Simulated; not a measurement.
# Y (dhcp type): how the settings move a single-point run

Aim: see which settings change the result for Y (dhcp type), by how much, and at what cost.

Method: reference: DFT, PBE, norm-conserving pseudopotentials, the program's default files, scalar-relativistic.

**What is known from experiment.**

The stable form of yttrium under ordinary conditions is the hcp α phase. Its hexagonal cell is given in a reference work as a = 3.65 Å and c = 5.73 Å [3]. A measurement on yttrium foil by EXAFS at the Y K-edge gives a first-shell Y–Y distance of 3.61 ± 0.01 Å, fitted as one shell of 12 neighbours [7]. In the hcp cell these are six neighbours at the distance a and six slightly closer ones, so the fitted distance is an average over the two sets and agrees with the cell.

The energy needed to separate the crystal into atoms comes from reference works. One gives 100.49 kcal/mol at 0 K and 100.7 kcal/mol at 298.15 K [2]; the difference of about 0.2 kcal/mol reflects the larger heat content of the gas. The formation enthalpy of the atomic gas is also given as 421.3 kJ/mol [1], which matches the room-temperature value. Cohesive energies are listed as 4.37 eV/atom at 0 K, relative to neutral ground-state atoms [5], and as 100.8 kcal/mol [6]; these are the same value in different units. A static calculation leaves out the zero-point motion of the crystal, and its cohesive energy should therefore be compared with the 0 K value raised by roughly 0.02 eV/atom.

The standard entropy at 298 K is 44.4 J/(mol K) [4]. The transition from the α phase to the bcc β phase, which takes place on heating shortly below the melting point, has a compiled enthalpy of 4.99 kJ/mol [4], also given as 5.0 kJ/mol [11].

The compiled densities are 4.47 g/cm³ [10], 4.457 g/cm³ [8] and 4.478 g/cm³ [9]. The first is the usual value and agrees with the cell above; the other two are slightly off, one low and one high.

Sources

[1] a printed reference work, on standard thermodynamic data of minerals and elements
[2] a printed reference work, on thermochemical properties of yttrium and zinc compounds
[3] a printed reference work, on periodic table of element crystal structure data
[4] a printed reference work, on thermodynamic properties of rare-earth metals
[5] a printed reference work, on covalent crystals and cohesive energies of elements
[6] a printed reference work, on crystal bonding, cohesive energies and elasticity of elements
[7] "Local Environment of Sc and Y Dopant Ions in Aluminum Nitride Thin Films" (2024, doi:10.1021/acsaelm.3c01390)
[8] a printed reference work, on nodularising agents and rare earths for cast iron
[9] a printed reference work, on physical and magnetic constants of rare-earth metals
[10] a printed reference work, on physical constants of elements and simple compounds
[11] a printed reference work, on enthalpies of polymorphic transitions in elements and compounds

The runs below aren't set against these values.

## Step 1: Starting point

Symmetry: P6_3/mmc, No. 194, hexagonal system. The conventional cell has a = 3.040 Å, b = 3.040 Å, c = 9.757 Å, α = 90.00°, β = 90.00°, γ = 120.00°. Y (site symmetry -3m) has 12 Y at 3.01 to 3.04 Å as nearest neighbours. Around Y (site symmetry -6m2) lie 12 Y at 3.01 to 3.04 Å.

As a file:

```xyz
4
Lattice="3.0404 0.0000 0.0000 -1.5202 2.6330 0.0000 0.0000 0.0000 9.7575" Properties=species:S:1:pos:R:3 pbc="T T T"
Y     0.0000    0.0000    0.0000
Y     0.0000    0.0000    4.8787
Y     0.0000    1.7554    2.4394
Y     1.5202    0.8777    7.3181
```

## Step 2: Reference

The input, input.yaml:

```yaml
crystal:
  lattice:
    - [3.0403597941, 0.0, 0.0]
    - [-1.520179897, 2.6330288184, 0.0]
    - [0.0, 0.0, 9.7574885999]
  atoms:
    - { symbol: "Y", position: [0.0, 0.0, 0.0] }
    - { symbol: "Y", position: [0.0, 0.0, 0.5] }
    - { symbol: "Y", position: [0.3333333333, 0.6666666667, 0.25] }
    - { symbol: "Y", position: [0.6666666667, 0.3333333333, 0.75] }
kpoints:
  mp_grid: { grid: [10, 10, 3] }
scf:
  occupations: { method: fermi_dirac, width: 0.08 }
hamiltonian:
  xc: pbe
  pseudopotentials: { kind: nc }
output:
  forces: true
  stress: true
  eigenvalues: true
```

The run is started by

```
$ dft run input.yaml --threads 1 --pin off --max-ram 3072MiB --backend cpu --events-out ev --progress --plain --runs-dir out
```

Excerpt of the output:

```text
[...]
Basis set: ecut = 979.609905 eV, 5467 PW (Γ), exchange–correlation on 64×64×200 points (8 copies of the dense FFT grid, shifted against one another)
[...]
k-points: 28 of 300
[...]
SCF iter   1: F=—  HF=-4434.884114 eV  |F-HF|=—  |Δ(HF+E_count)|=         —  Δρ=2.13e-2  dr2=3.65e-1  ethr=3.10e-3  ⟨swp⟩=6.6  Hψ=3584  notcnv=0
preconditioner: auto → Kerker (q_TF=auto, 2.479 Å⁻¹)  [metal: Δε(μ)=0.039 eV  Ē_g=16.187 eV  σ=0.080 eV  W_gap=0.12  n_scr=24 (ndim 8)  ℏωp=25.2 eV  f_vac=0.000  D(μ)=3.15/eV (n_scr^D=26)]
SCF iter   2: F=—  HF=-4434.771870 eV  |F-HF|=—  |Δ(HF+E_count)|=   1.12e-1  Δρ=1.19e-2  dr2=1.23e-1  ethr=8.28e-4  ⟨swp⟩=2.6  Hψ=1223  notcnv=0
[...]
SCF iter   5: F=—  HF=-4434.719517 eV  |F-HF|=—  |Δ(HF+E_count)|=   2.95e-5  Δρ=3.67e-5  dr2=4.79e-7  ethr=1.17e-7  ⟨swp⟩=2.0  Hψ=1269  notcnv=0
SCF iter   6: F=-4434.719517 eV  HF=-4434.719517 eV  |F-HF|=1.71e-8  |Δ(HF+E_count)|=   2.95e-7  Δρ=6.58e-6  dr2=3.76e-8  ethr=2.27e-10  ⟨swp⟩=8.7  Hψ=4239  notcnv=0
[...]
SCF converged after 6 iterations
Free energy (F): -4434.719517 eV
[...]
E sigma→0 (E₀):  -4434.685296 eV
[...]
Fermi energy:    17.118016 eV
[...]
  P = ⅓ Tr σ = 43.6873 GPa (436.873 kbar)
[...]
```

It took 6.1 s on 1 thread of Arm Neoverse V2, shared host; peak memory 0.4 GiB.

## Step 3: Changed: mp_grid.grid [7, 7, 2], lower_state_search light

Edit input.yaml of step 2 so:

```diff
@@ -11,5 +11,6 @@
 kpoints:
-  mp_grid: { grid: [10, 10, 3] }
+  mp_grid: { grid: [7, 7, 2] }
 scf:
   occupations: { method: fermi_dirac, width: 0.08 }
+  lower_state_search: light
 hamiltonian:
```

The run is started by

```
$ dft run input.yaml --threads 1 --pin off --max-ram 3072MiB --backend cpu --events-out ev --progress --plain --runs-dir out
```

The log of the run, cut to the lines that bear on the results:

```text
[...]
Pseudopotentials: kind: nc
Pseudopotential: Y, nc, valence charge 11, recommended cutoff 979.609905 eV (normal), Y.nc.paw
Functional definition: PBE
[...]
Crystal: 4 atoms, lattice volume = 78.112 Å³
Basis set: ecut = 979.609905 eV, 5467 PW (Γ), exchange–correlation on 64×64×200 points (8 copies of the dense FFT grid, shifted against one another)
Bands: 27, of which v1, the nominal top of the filled ones, is band 22 counted from 1 (21 counted from 0)
Symmetry: 24 space group operations
Space group: P63/mmc (ITA 194), of the structure as read, at distance tolerance 4.3e-5 Å
k-points: 16 of 98
[...]
SCF iter   1: F=—  HF=-4434.945899 eV  |F-HF|=—  |Δ(HF+E_count)|=         —  Δρ=2.16e-2  dr2=3.69e-1  ethr=3.10e-3  ⟨swp⟩=6.3  Hψ=2095  notcnv=0
[...]
SCF iter   6: F=-4434.778012 eV  HF=-4434.778012 eV  |F-HF|=1.05e-8  |Δ(HF+E_count)|=   1.55e-7  Δρ=5.42e-6  dr2=2.80e-8  ethr=2.27e-10  ⟨swp⟩=7.9  Hψ=2344  notcnv=0
[...]
SCF converged after 6 iterations
Free energy (F): -4434.778012 eV
[...]
E sigma→0 (E₀):  -4434.751011 eV
Entropy (-TS):   -0.054002 eV (-13.500 meV/atom)
Fermi energy:    17.056539 eV
[...]
--- Forces (eV/Å), atoms counted from 1 ---
  atom   1  Y      0.00000000     0.00000000    -0.00000000
  atom   2  Y     -0.00000000     0.00000000     0.00000000
  atom   3  Y      0.00000000    -0.00000000     0.00000000
  atom   4  Y     -0.00000000     0.00000000     0.00000000
[...]
--- Stress (GPa, compression-positive) ---
       42.463513      -0.000000       0.000000
       -0.000000      42.463513       0.000000
        0.000000       0.000000      43.587344
  P = ⅓ Tr σ = 42.8381 GPa (428.381 kbar)
--- Band table (eV; the first three rows and the last of 16) ---
  k-point 0: bands = ["-24.9070", "-24.6675", "-24.6297", "-24.3735", "-6.2261", "-5.0103", "-4.9786", "-3.9523", "-3.9523", "-3.8030", "-3.8030", "-3.7663", "-3.7663", "-3.6109", "-3.6109", "-3.5720", "12.3442", "14.2953", "14.3095", "14.3645", "18.2476", "18.3241", "18.8642", "18.8642", [...]
[...]
```

Wall time 4 s (1 thread of Arm Neoverse V2, shared host); peak memory 0.35 GiB.

Changing the k-point mesh and search for lower states moves the energy by -14.6 meV/atom, and the pressure goes from 43.7 to 42.8 GPa. Cost: 4 s against 6.1 s.

## Step 4: Changed: occupations.method methfessel_paxton, occupations.width 0.15, mixing.algorithm anderson, mixing.beta 0.05, xc_grid 4

Edit input.yaml of step 2 so:

```diff
@@ -13,3 +13,4 @@
 scf:
-  occupations: { method: fermi_dirac, width: 0.08 }
+  occupations: { method: methfessel_paxton, width: 0.15 }
+  mixing: { algorithm: anderson, beta: 0.05 }
 hamiltonian:
@@ -21 +22,3 @@
   eigenvalues: true
+basis:
+  xc_grid: 4
```

The run is started by

```
$ dft run input.yaml --threads 1 --pin off --max-ram 3072MiB --backend cpu --events-out ev --progress --plain --runs-dir out
```

The log of the run, cut to the lines that bear on the results:

```text
[...]
Pseudopotentials: kind: nc
Pseudopotential: Y, nc, valence charge 11, recommended cutoff 979.609905 eV (normal), Y.nc.paw
Functional definition: PBE
[...]
Crystal: 4 atoms, lattice volume = 78.112 Å³
Basis set: ecut = 979.609905 eV, 5467 PW (Γ), exchange–correlation on 128×128×400 points (64 copies of the dense FFT grid, shifted against one another)
Bands: 27, of which v1, the nominal top of the filled ones, is band 22 counted from 1 (21 counted from 0)
Symmetry: 24 space group operations
Space group: P63/mmc (ITA 194), of the structure as read, at distance tolerance 4.3e-5 Å
k-points: 28 of 300
[...]
SCF iter   1: F=—  HF=-4434.850903 eV  |F-HF|=—  |Δ(HF+E_count)|=         —  Δρ=2.13e-2  dr2=3.68e-1  ethr=3.10e-3  ⟨swp⟩=6.4  Hψ=3539  notcnv=0
[...]
SCF converged after 13 iterations
Stability not checked: this state was not tested for a lower state beside it, because cold or Methfessel-Paxton smearing, or corrected tetrahedra, fill the levels in a way that the test cannot read (fill_not_monotonic; see scf.lower_state_search)
Free energy (F): -4434.685729 eV
[...]
E sigma→0 (E₀):  -4434.685737 eV
Entropy (-TS):   0.000035 eV (0.009 meV/atom)
Fermi energy:    17.134568 eV
[...]
--- Forces (eV/Å), atoms counted from 1 ---
  atom   1  Y      0.00000000    -0.00000000     0.00000000
  atom   2  Y      0.00000000     0.00000000    -0.00000000
  atom   3  Y      0.00000000    -0.00000000     0.00000000
  atom   4  Y     -0.00000000     0.00000000     0.00000000
[...]
--- Stress (GPa, compression-positive) ---
       43.891173       0.000000       0.000000
       -0.000000      43.891173       0.000000
        0.000000       0.000000      43.265575
  P = ⅓ Tr σ = 43.6826 GPa (436.826 kbar)
--- Band table (eV; the first three rows and the last of 28) ---
[... band rows left out ...]
[...]
```

Run time: 11 s. Hardware: 1 thread of Arm Neoverse V2, shared host; peak memory 0.65 GiB.

Changing the smearing, mixing and numerical grids hardly moves the energy: -0.1 meV/atom. Cost: 13 SCF cycles against 6, 11 s against 6.1 s.

## Step 5: Comparison

```tsv
run	ending	energy change	pressure (GPa)	gap (eV)	force (eV/Å)	cycles	time
reference	converged	0	43.7	0.00	0.00	6	6.1 s
1: mp_grid.grid [7, 7, 2], lower_state_search light	converged	-14.6 meV/atom	42.8	0.00	0.00	6	4 s
2: occupations.method methfessel_paxton, occupations.width 0.15, mixing.algorithm anderson, mixing.beta 0.05, xc_grid 4	converged	-0.1 meV/atom (σ→0)	43.7	0.00	0.00	13	11 s
```

Residual by cycle in the longest SCF loop of each run; runs are numbered as in the table. The quantity is the density residual dr2, in eV.

```tsv
cycle	reference	run 1	run 2
1	0.365	0.369	0.368
2	0.123	0.121	0.351
3	0.00107	0.00119	0.173
4	5.1e-5	1.1e-5	0.0126
5	4.8e-7	4.8e-7	0.00412
6	3.8e-8	2.8e-8	6.1e-4
8	-	-	3.6e-5
9	-	-	3.2e-5
10	-	-	3.0e-6
11	-	-	1.8e-7
12	-	-	1.1e-7
13	-	-	6.9e-9
```

**Reading.** Of the variants the dearest is «occupations.method methfessel_paxton, occupations.width 0.15, mixing.algorithm anderson, mixing.beta 0.05, xc_grid 4» (11 s), the cheapest «mp_grid.grid [7, 7, 2], lower_state_search light» (4 s), on a shared host. The structure is not at rest: the sound run finds 44 GPa, so these are no properties of the relaxed crystal. 
